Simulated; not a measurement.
# Toluene (C₇H₈): a spread of methods and bases, part 2 of 2

Gaussian basis; the settings change from run to run. The steps go on from the part before.

### Step 8. SVWN5/cc-pVDZ

This run has coordinates scaled by 1.05, high accuracy.

in.yaml

```yaml
crystal:
  periodic: [false, false, false]
  atoms:
    - {symbol: C, position_ang: [-0.482411, -0.239803, 2.266165]}
    - {symbol: C, position_ang: [-0.170522, -0.088999, 0.731364]}
    - {symbol: C, position_ang: [0.639110, -1.081774, 0.028416]}
    - {symbol: C, position_ang: [0.954644, -0.928476, -1.384624]}
    - {symbol: C, position_ang: [0.461199, 0.224978, -2.123342]}
    - {symbol: C, position_ang: [-0.350713, 1.220119, -1.436906]}
    - {symbol: C, position_ang: [-0.662912, 1.061310, -0.024171]}
    - {symbol: H, position_ang: [-0.474298, -1.339630, 2.588196]}
    - {symbol: H, position_ang: [0.303144, 0.309919, 2.899905]}
    - {symbol: H, position_ang: [-1.505846, 0.203701, 2.530466]}
    - {symbol: H, position_ang: [1.026178, -1.990278, 0.597459]}
    - {symbol: H, position_ang: [1.585641, -1.716164, -1.911509]}
    - {symbol: H, position_ang: [0.703445, 0.345135, -3.228816]}
    - {symbol: H, position_ang: [-0.746903, 2.123537, -2.005319]}
    - {symbol: H, position_ang: [-1.302857, 1.843085, 0.503483]}
basis:
  gaussian: {orbitals: cc-pVDZ}
hamiltonian: {xc: {name: SVWN5}}
accuracy: high
```

The run is started by

```bash
dft run in.yaml --threads 2 --pin off --events-out ev --progress --plain --max-ram 32768MiB --backend cpu
```

What it wrote:

```text
Functional definition: SVWN5
  name "SVWN5"
  cite "Dirac, Proc. Camb. Phil. Soc. 26, 376 (1930) doi:10.1017/S0305004100016108"
  cite "Slater, Phys. Rev. 81, 385 (1951) doi:10.1103/PhysRev.81.385"
  cite "Vosko, Wilk & Nusair, Can. J. Phys. 58, 1200 (1980) doi:10.1139/p80-159"
  exchange = slater_x
  correlation = vwn5_c
3385 factors; integrals over basis functions are off by at most 7.4e-9 eV
mean field evaluation 1: about -7308.1172 eV, gradient 6.5e1 eV
mean field evaluation 2: about -7295.3421 eV, gradient 9.4e1 eV
mean field evaluation 4: about -7320.1611 eV, gradient 5.6e0 eV
mean field evaluation 8: about -7320.2362 eV, gradient 1.8e-1 eV
mean field evaluation 16: about -7320.2363 eV, gradient 8.6e-5 eV
mean field -7320.23630766 eV, -269.0137224720 hartree, gradient 5.7e-8 eV, S^2 0.000000; 0 other end points of the search recorded, 0 dependent functions left out
reference -7320.23631177 eV, -269.0137226233 hartree; 25, 25 occupied and 113, 113 virtual orbitals, 3385 factors
Total energy: -7320.23631177 eV, -269.0137226233 hartree
```

Wall time 4.8 s (2 threads of AMD EPYC 7R13, shared host); peak memory 0.57 GiB.

### Step 9. PBE0-DH/def2-TZVP

in.yaml

```yaml
crystal:
  periodic: [false, false, false]
  atoms:
    - {symbol: C, position_ang: [-0.459439, -0.228384, 2.158252]}
    - {symbol: C, position_ang: [-0.162402, -0.084760, 0.696537]}
    - {symbol: C, position_ang: [0.608676, -1.030261, 0.027062]}
    - {symbol: C, position_ang: [0.909185, -0.884263, -1.318689]}
    - {symbol: C, position_ang: [0.439237, 0.214264, -2.022231]}
    - {symbol: C, position_ang: [-0.334012, 1.162018, -1.368482]}
    - {symbol: C, position_ang: [-0.631344, 1.010772, -0.023020]}
    - {symbol: H, position_ang: [-0.451713, -1.275838, 2.464949]}
    - {symbol: H, position_ang: [0.288708, 0.295161, 2.761814]}
    - {symbol: H, position_ang: [-1.434139, 0.194001, 2.409968]}
    - {symbol: H, position_ang: [0.977313, -1.895503, 0.569009]}
    - {symbol: H, position_ang: [1.510135, -1.634442, -1.820484]}
    - {symbol: H, position_ang: [0.669948, 0.328700, -3.075063]}
    - {symbol: H, position_ang: [-0.711336, 2.022416, -1.909828]}
    - {symbol: H, position_ang: [-1.240816, 1.755320, 0.479508]}
basis:
  gaussian: {orbitals: def2-TZVP}
hamiltonian: {xc: {name: PBE0-DH}}
output: {forces: true}
```

The command is unchanged.

What it wrote, cut to the lines that bear on the results:

```text
Functional definition: PBE0-DH
  name "PBE0-DH"
  cite "Brémond & Adamo, J. Chem. Phys. 135, 024106 (2011) doi:10.1063/1.3604569"
  cite "Perdew, Burke & Ernzerhof, Phys. Rev. Lett. 77, 3865 (1996) doi:10.1103/PhysRevLett.77.3865"
[...]
1785 factors; integrals over basis functions are off by at most 1.1e-3 eV
[...]
mean field -7378.76706649 eV, -271.1646881856 hartree, gradient 6.7e-6 eV, S^2 0.000000; 0 other end points of the search recorded, 0 dependent functions left out
7 core orbitals not correlated: weight in the atoms' cores, before any rotation towards them, 1.000 or more for the frozen orbitals, at most 0.000 for the correlated occupied ones
reference -7378.76708861 eV, -271.1646889984 hartree; 18, 18 occupied and 240, 240 virtual orbitals, 1785 factors
second order -36.92850083 eV of doubles, -0.00000000 eV of singles
[...]
Atom 5 at    -0.334012     1.162018    -1.368482 Å, force     0.011514    -0.025959     0.009467 eV/Å
Atom 6 at    -0.631344     1.010772    -0.023020 Å, force     0.017503    -0.023525     0.002440 eV/Å
Atom 7 at    -0.451713    -1.275838     2.464949 Å, force    -0.003354     0.107395    -0.039894 eV/Å
Atom 8 at     0.288708     0.295161     2.761814 Å, force    -0.078624    -0.055925    -0.071386 eV/Å
Atom 9 at    -1.434139     0.194001     2.409968 Å, force     0.099731    -0.046172    -0.034733 eV/Å
Atom 10 at     0.977313    -1.895503     0.569009 Å, force    -0.039097     0.092057    -0.057758 eV/Å
Atom 11 at     1.510135    -1.634442    -1.820484 Å, force    -0.065860     0.081578     0.053960 eV/Å
Atom 12 at     0.669948     0.328700    -3.075063 Å, force    -0.024154    -0.011295     0.115176 eV/Å
Atom 13 at    -0.711336     2.022416    -1.909828 Å, force     0.040319    -0.093872     0.058584 eV/Å
Atom 14 at    -1.240816     1.755320     0.479508 Å, force     0.064846    -0.078842    -0.053572 eV/Å
Dipole moment:    -0.011408    -0.003616     0.078397 e Å
```

It took 26 s on 2 threads of AMD EPYC 7R13, shared host; peak memory 1 GiB.

Largest force 0.120 eV/Å, dipole 0.38 D.

### Step 10. LC-wPBE/cc-pVTZ-DK

Set apart from the defaults: atoms shaken by 0.08 Å.

in.yaml

```yaml
crystal:
  periodic: [false, false, false]
  atoms:
    - {symbol: C, position_ang: [-0.349300, -0.076694, 2.175176]}
    - {symbol: C, position_ang: [-0.200882, -0.026618, 0.599324]}
    - {symbol: C, position_ang: [0.662568, -1.127102, 0.094513]}
    - {symbol: C, position_ang: [0.897609, -0.790797, -1.330833]}
    - {symbol: C, position_ang: [0.539630, 0.262271, -2.037498]}
    - {symbol: C, position_ang: [-0.460718, 1.073348, -1.242331]}
    - {symbol: C, position_ang: [-0.526220, 1.000904, -0.016919]}
    - {symbol: H, position_ang: [-0.536823, -1.236434, 2.452362]}
    - {symbol: H, position_ang: [0.448965, 0.266417, 2.614338]}
    - {symbol: H, position_ang: [-1.398864, 0.285333, 2.394071]}
    - {symbol: H, position_ang: [1.062408, -1.929577, 0.467816]}
    - {symbol: H, position_ang: [1.483677, -1.689083, -1.869931]}
    - {symbol: H, position_ang: [0.779213, 0.394878, -3.165099]}
    - {symbol: H, position_ang: [-0.728816, 2.014411, -2.026007]}
    - {symbol: H, position_ang: [-1.113840, 1.818900, 0.534371]}
basis:
  gaussian: {orbitals: cc-pVTZ-DK}
hamiltonian: {xc: {name: LC-wPBE}}
output: {forces: true}
```

The run is started by

```bash
dft run in.yaml --threads 2 --pin off --events-out ev --progress --plain --max-ram 32768MiB --backend cuda --devices 0, --max-vram 18GiB
```

What it wrote, cut to the lines that bear on the results:

```text
Functional definition: LC-wPBE
  name "LC-wPBE"
  cite "Vydrov & Scuseria, J. Chem. Phys. 125, 234109 (2006) doi:10.1063/1.2409292"
  cite "Heyd & Scuseria, J. Chem. Phys. 120, 7274 (2004) doi:10.1063/1.1668634"
  cite "Ernzerhof & Perdew, J. Chem. Phys. 109, 3313 (1998) doi:10.1063/1.476928"
  cite "Perdew, Burke & Ernzerhof, Phys. Rev. Lett. 77, 3865 (1996) doi:10.1103/PhysRevLett.77.3865"
  parent pbe
[...]
1635 factors; their error is unknown
530 factors; integrals over basis functions are off by at most 2.2e-5 eV
[...]
mean field -7384.47047475 eV, -271.3742845731 hartree, gradient 3.0e-5 eV, S^2 0.000000; 0 other end points of the search recorded, 0 dependent functions left out
[...]
reference -7384.47047475 eV, -271.3742845734 hartree; 25, 25 occupied and 297, 297 virtual orbitals, 1635 factors
Total energy: -7384.47047475 eV, -271.3742845734 hartree
Relativity: scalar
[...]
Atom 5 at    -0.460718     1.073348    -1.242331 Å, force     4.370312     3.816736   -16.082637 eV/Å
Atom 6 at    -0.526220     1.000904    -0.016919 Å, force    -5.975457     7.970046     4.672038 eV/Å
Atom 7 at    -0.536823    -1.236434     2.452362 Å, force     0.974269     2.599109    -0.489590 eV/Å
Atom 8 at     0.448965     0.266417     2.614338 Å, force     3.955174     2.283906     2.810127 eV/Å
Atom 9 at    -1.398864     0.285333     2.394071 Å, force     1.629637     0.516157     0.367757 eV/Å
Atom 10 at     1.062408    -1.929577     0.467816 Å, force     1.736492    -4.273735     2.628011 eV/Å
Atom 11 at     1.483677    -1.689083    -1.869931 Å, force    -0.933871     2.312498     0.990651 eV/Å
Atom 12 at     0.779213     0.394878    -3.165099 Å, force    -0.660648    -0.115164     2.361652 eV/Å
Atom 13 at    -0.728816     2.014411    -2.026007 Å, force    -0.042937    -2.324808     3.028133 eV/Å
Atom 14 at    -1.113840     1.818900     0.534371 Å, force     0.872033    -1.278175    -0.657376 eV/Å
Dipole moment:     0.001651     0.011572     0.040843 e Å
```

Run time: 10 s. Hardware: 1 × H100 (card shared with other runs) with 2 threads of AMD EPYC 7R13, shared host; peak host memory 0.9 GiB.

Largest force 17.097 eV/Å, dipole 0.20 D.

### Step 11. The runs in one table

```tsv
level	charge	multiplicity	geometry	functions	energy (eV)	time
B2PLYP/def2-TZVP	0	1	shaken	265	-7365.700	31 s
SPW92/6-31++G**	0	1	relaxed	181	-7321.103	2.7 s
BLYP/cc-pVDZ	0	1	shaken	138	-7378.374	3.5 s
wB97X-V/ANO-RCC-VTZP	0	1	relaxed	322	-7393.238	13 s
B3LYP/cc-pVTZ	0	1	relaxed, point charge	322	-7392.401	9.5 s
r2SCAN50/cc-pVTZ-DK	0	1	relaxed	322	-7389.114	15 s
SVWN5/cc-pVDZ	0	1	scaled	138	-7320.236	4.8 s
PBE0-DH/def2-TZVP	0	1	relaxed	265	-7383.383	26 s
LC-wPBE/cc-pVTZ-DK	0	1	shaken	322	-7384.470	10 s
```

### Step 12. Outcome

The summary covers parts 1 to 2.

```
                                         quantity                   value
                                             runs                       9
                                         quickest  SPW92/6-31++G**, 2.7 s
                                          slowest  B2PLYP/def2-TZVP, 31 s
spread of total energies, same state and geometry                 72.1 eV
                  dipole, same state and geometry          0.38 to 0.45 D
```

B2PLYP/def2-TZVP took 12 times as long as SPW92/6-31++G**. The jobs differ in tasks and options as well as level. Total energies at one charge and spin differ by 72 eV between levels, so only differences within one level mean anything. At the PBE0-D4/def2-TZVP geometry and in the same state, runs without warnings or point charges leave forces up to 0.59 eV/Å (SPW92/6-31++G**), against 61.2 eV/Å where the atoms were moved. At that geometry and state the dipole changes by 19 % between the lowest and highest value.
